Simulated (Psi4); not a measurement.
# SF2 (sulfur difluoride): CAM-B3LYP/def2-QZVPPD (density fitting, sweep point 7)

Aim: the vertical singlet–triplet gap of SF2 (sulfur difluoride) at CAM-B3LYP/def2-QZVPPD (density fitting, sweep point 7), from 2 runs. The job is set up through a Python script.

The calculation is run with Psi4 1.11.

**Experimental background.**

Sulfur difluoride (SF$_2$), free molecule

Sulfur difluoride is a bent triatomic molecule with a singlet ground state, $\tilde{X}\,^1A_1$ [5]. The data below refer to the gas, except for one set of vibrational frequencies measured in a matrix.

Microwave spectroscopy gives an S–F bond length of $1.5921$ Å and an F–S–F angle of $98.20^\circ$, as compiled in a reference work [2]. A second compilation lists $158.8$ pm and $98^\circ$ [1]. The two lengths differ by about $0.4$ pm, while the angles agree to the nearest degree.

The electric dipole moment is tabulated as $3.50 \times 10^{-30}$ C m [3] and as $1.05$ D [4], which are the same value to the precision quoted.

For the vibrational fundamentals of the ground state, a compilation of gas-phase spectroscopy gives $840$ cm$^{-1}$ for the symmetric stretch $\nu_1$, $357$ cm$^{-1}$ for the bend $\nu_2$ and $809$ cm$^{-1}$ for the antisymmetric stretch $\nu_3$ [7]. Later high-resolution work on the gas places $\nu_3$ a few wavenumbers higher. Compiled values for the matrix-isolated molecule are $825.4$, $357.5$ and $799.2$ cm$^{-1}$ in the same order [6]. The matrix values of the two stretches are thus lower by about $15$ and $10$ cm$^{-1}$, whereas the bend is almost unchanged. Anharmonicity puts the observed stretching fundamentals below the corresponding harmonic frequencies, by roughly $10$ cm$^{-1}$.

Three $5p$ Rydberg states have been observed by mass-selective (3+1) resonance-enhanced multiphoton ionization of $^{32}$SF$_2$, made by a pulsed discharge through SF$_6$ and argon in a molecular beam [5]. Their 0–0 band origins, given as three-photon energies above the vibrationless level of the ground state, are $71837$ cm$^{-1}$ for $\tilde{K}(5p_1)$, $72134$ cm$^{-1}$ for $\tilde{L}(5p_2)$ and $72336$ cm$^{-1}$ for $\tilde{M}(5p_3)$ [5]. These are energies between vibrational levels, and neither vertical excitation energies nor maxima of one-photon absorption. The symmetric S–F stretch, read from the band intervals of each progression, is $915$ cm$^{-1}$ in $\tilde{K}$, $912$ cm$^{-1}$ in $\tilde{L}$ and $926$ cm$^{-1}$ in $\tilde{M}$ [5]. These three frequencies describe the excited states and are to be compared with calculations on those states, not on the ground state.

Sources

[1] a printed reference work, on bonding and geometry of period 3 fluorides
[2] a printed reference work, on gas-phase molecular structures of inorganic molecules
[3] a printed reference work, on dipole and quadrupole moments of gas molecules
[4] a printed reference work, on electric dipole moments of small molecules
[5] "Observation of the 5p Rydberg states of sulfur difluoride radical by resonance-enhanced multiphoton ionization spectroscopy" (2008, arXiv:0808.1200)
[6] a printed reference work, on vibrational frequencies of triatomic metal halide molecules
[7] a printed reference work, on vibrational frequencies of triatomic metal halides

The runs below aren't set against these values.

## Step 1: Starting point

The species is SF2 (3 atoms), meant as a singlet with charge 0. SMILES: `FSF`. The shape is that of a GFN2-xTB optimisation.

Bond lengths: F1–S2 1.632 Å, S2–F3 1.632 Å. Angles: F1–S2–F3 97.2°.

## Step 2: The energy at CAM-B3LYP/def2-QZVPPD (density fitting, sweep point 7)

The input, calc.py:

```python
import psi4

psi4.set_memory('1600 MB')
psi4.set_num_threads(1)
psi4.set_output_file('psi4.out', False)

geom = psi4.geometry("""
0 1
F      0.454740     1.131520     0.375070
S     -0.626960     0.131720    -0.328340
F      0.172220    -1.263230    -0.046730
symmetry c1
""")

options = {'puream': True, 'scf_type': 'df', 'dft_radial_points': 99, 'dft_spherical_points': 590}
psi4.set_options(options)

e_tot = psi4.energy("cam-b3lyp/def2-QZVPPD")
print(f'total energy {e_tot:.8f} hartree = {e_tot * 27.211386:.5f} eV')
```

Launch:

```
$ python calc.py
```

psi4.out:

```text
[...]
  Running in c1 symmetry.
[...]
  Nuclear repulsion =  110.880898127985262
[...]
  Multiplicity = 1
[...]
  Nalpha       = 17
  Nbeta        = 17
[...]
    Number of basis functions: 211
[...]
   @DF-RKS iter   1:  -597.86990771497733   -3.38060e-01   2.33316e-03 ADIIS/DIIS
[...]
   @DF-RKS iter   7:  -597.92634913280472   -7.50507e-08   5.14768e-07 DIIS
[...]
    Orbital Energies [Eh]
    ---------------------
    Doubly Occupied:
       1A    -89.077461     2A    -24.804809     3A    -24.804706
       4A     -8.146951     5A     -6.115326     6A     -6.111351
       7A     -6.096809     8A     -1.342433     9A     -1.304391
      10A     -0.826934    11A     -0.637396    12A     -0.599711
      13A     -0.583463    14A     -0.538415    15A     -0.521955
      16A     -0.508893    17A     -0.331818
[...]
  @DF-RKS Final Energy:  -597.92634913280472
   => Energetics <=
    Nuclear Repulsion Energy =            110.8808981279852617
    One-Electron Energy =               -1048.5771639315269113
    Two-Electron Energy =                 374.9967310759798806
    DFT Exchange-Correlation Energy =     -35.2268144052429975
    Empirical Dispersion Energy =           0.0000000000000000
    VV10 Nonlocal Energy =                  0.0000000000000000
    Total Energy =                       -597.9263491328047166
[...]
 Multipole Moments:
 ------------------------------------------------------------------------------------
     Multipole            Electronic (a.u.)      Nuclear  (a.u.)        Total (a.u.)
 ------------------------------------------------------------------------------------
 L = 1.  Multiply by 2.5417464519 to convert [e a0] to [Debye]
 Dipole X            :          0.4017652           -0.9302913           -0.5285262
 Dipole Y            :         -0.0753265            0.1739936            0.0986671
 Dipole Z            :         -0.0000000           -0.0000000           -0.0000000
 Magnitude           :                                                    0.5376570
[...]
```

Standard output:

```text
total energy -597.92634913 hartree = -16270.40469 eV
```

Run time: 9 s. Hardware: 1 thread of Intel Xeon 6975P-C (Granite Rapids), shared host; peak memory 1.3 GiB.

## Step 3: The triplet, same level

The input, run.py:

```python
import psi4

psi4.set_memory(1600000000)
psi4.set_num_threads(1)
psi4.core.set_output_file('run.log', False)

molecule = psi4.geometry("""
0 3
F      0.454740     1.131520     0.375070
S     -0.626960     0.131720    -0.328340
F      0.172220    -1.263230    -0.046730
units angstrom
symmetry c1
""")

options = {'basis': 'def2-QZVPPD', 'reference': 'uks', 'puream': True, 'scf_type': 'df', 'dft_radial_points': 99, 'dft_spherical_points': 590, 'maxiter': 150}
psi4.set_options(options)

E = psi4.energy('CAM-B3LYP', molecule=molecule)
print(f'CAM-B3LYP energy: {E:.10f} Eh')
for k, v in sorted(psi4.core.scalar_variables().items()):
    print(f'{k:45s} {v:18.10f}')
```

Launch:

```
$ python run.py
```

run.log:

```text
[...]
  Running in c1 symmetry.
[...]
  Nuclear repulsion =  110.880898127985262
[...]
  Multiplicity = 3
[...]
  Nalpha       = 18
  Nbeta        = 16
[...]
    Number of basis functions: 211
[...]
   @DF-UKS iter   1:  -597.77141508515228   -2.39568e-01   2.44729e-03 ADIIS/DIIS
[...]
   @DF-UKS iter   9:  -597.83935954729452   -1.07062e-07   4.00491e-07 DIIS
[...]
   @S^2 Observed:                2.006734561E+00
[...]
    Orbital Energies [Eh]
    ---------------------
    Alpha Occupied:
       1A    -89.101405     2A    -24.803512     3A    -24.803400
       4A     -8.166881     5A     -6.132741     6A     -6.129695
       7A     -6.128511     8A     -1.351550     9A     -1.311766
      10A     -0.859668    11A     -0.655049    12A     -0.609043
      13A     -0.606737    14A     -0.551671    15A     -0.532420
      16A     -0.523434    17A     -0.386007    18A     -0.244974
    Alpha Virtual:
      19A     -0.029007    20A      0.027929    21A      0.040428
      22A      0.047279    23A      0.055090    24A      0.093658
      25A      0.109565    26A      0.112733    27A      0.115363
[...]
  @DF-UKS Final Energy:  -597.83935954729452
   => Energetics <=
    Nuclear Repulsion Energy =            110.8808981279852617
    One-Electron Energy =               -1048.2935549632934453
    Two-Electron Energy =                 374.8085545562901757
    DFT Exchange-Correlation Energy =     -35.2352572682764418
    Empirical Dispersion Energy =           0.0000000000000000
    VV10 Nonlocal Energy =                  0.0000000000000000
    Total Energy =                       -597.8393595472944071
[...]
 Multipole Moments:
 ------------------------------------------------------------------------------------
     Multipole            Electronic (a.u.)      Nuclear  (a.u.)        Total (a.u.)
 ------------------------------------------------------------------------------------
 L = 1.  Multiply by 2.5417464519 to convert [e a0] to [Debye]
 Dipole X            :          0.5440233           -0.9302913           -0.3862680
 Dipole Y            :         -0.1021060            0.1739936            0.0718876
 Dipole Z            :          0.0000000           -0.0000000            0.0000000
 Magnitude           :                                                    0.3929005
[...]
```

The script printed:

```text
CAM-B3LYP energy: -597.8393595473 Eh
CURRENT ENERGY                                   -597.8393595473
CURRENT REFERENCE ENERGY                         -597.8393595473
DD SOLVATION ENERGY                                 0.0000000000
DFT FUNCTIONAL TOTAL ENERGY                      -597.8393595473
DFT TOTAL ENERGY                                 -597.8393595473
DFT VV10 ENERGY                                     0.0000000000
DFT XC ENERGY                                     -35.2352572683
GRID ELECTRONS ALPHA                               18.0000002036
GRID ELECTRONS BETA                                16.0000001729
GRID ELECTRONS TOTAL                               34.0000003764
NUCLEAR REPULSION ENERGY                          110.8808981280
ONE-ELECTRON ENERGY                             -1048.2935549633
PCM POLARIZATION ENERGY                             0.0000000000
PE ENERGY                                           0.0000000000
SCF ITERATION ENERGY                             -597.8393595473
SCF ITERATIONS                                      9.0000000000
SCF TOTAL ENERGY                                 -597.8393595473
TWO-ELECTRON ENERGY                               374.8085545563
XC GRID RADIAL POINTS                              99.0000000000
XC GRID SPHERICAL POINTS                          590.0000000000
XC GRID TOTAL POINTS                           172290.0000000000
```

It took 16 s on 1 thread of Intel Xeon 6975P-C (Granite Rapids), shared host; peak memory 1.3 GiB.

## Step 4: Summary of results

Level: CAM-B3LYP/def2-QZVPPD (density fitting, sweep point 7).

```
                                        quantity          value
                           singlet: total energy  -597.92635 Eh
                          singlet: dipole moment         1.37 D
                            singlet: HOMO energy       -9.03 eV
                            singlet: LUMO energy       -1.17 eV
                          singlet: HOMO–LUMO gap        7.86 eV
                           triplet: total energy  -597.83936 Eh
                          triplet: dipole moment         1.00 D
     triplet: HOMO energy (highest over α and β)       -6.67 eV
      triplet: LUMO energy (lowest over α and β)       -3.49 eV
                                   triplet: ⟨S²⟩          2.007
vertical energy of the triplet above the singlet       2.367 eV
```

In words: At this shape the triplet lies 2.37 eV (55 kcal/mol) above the singlet.
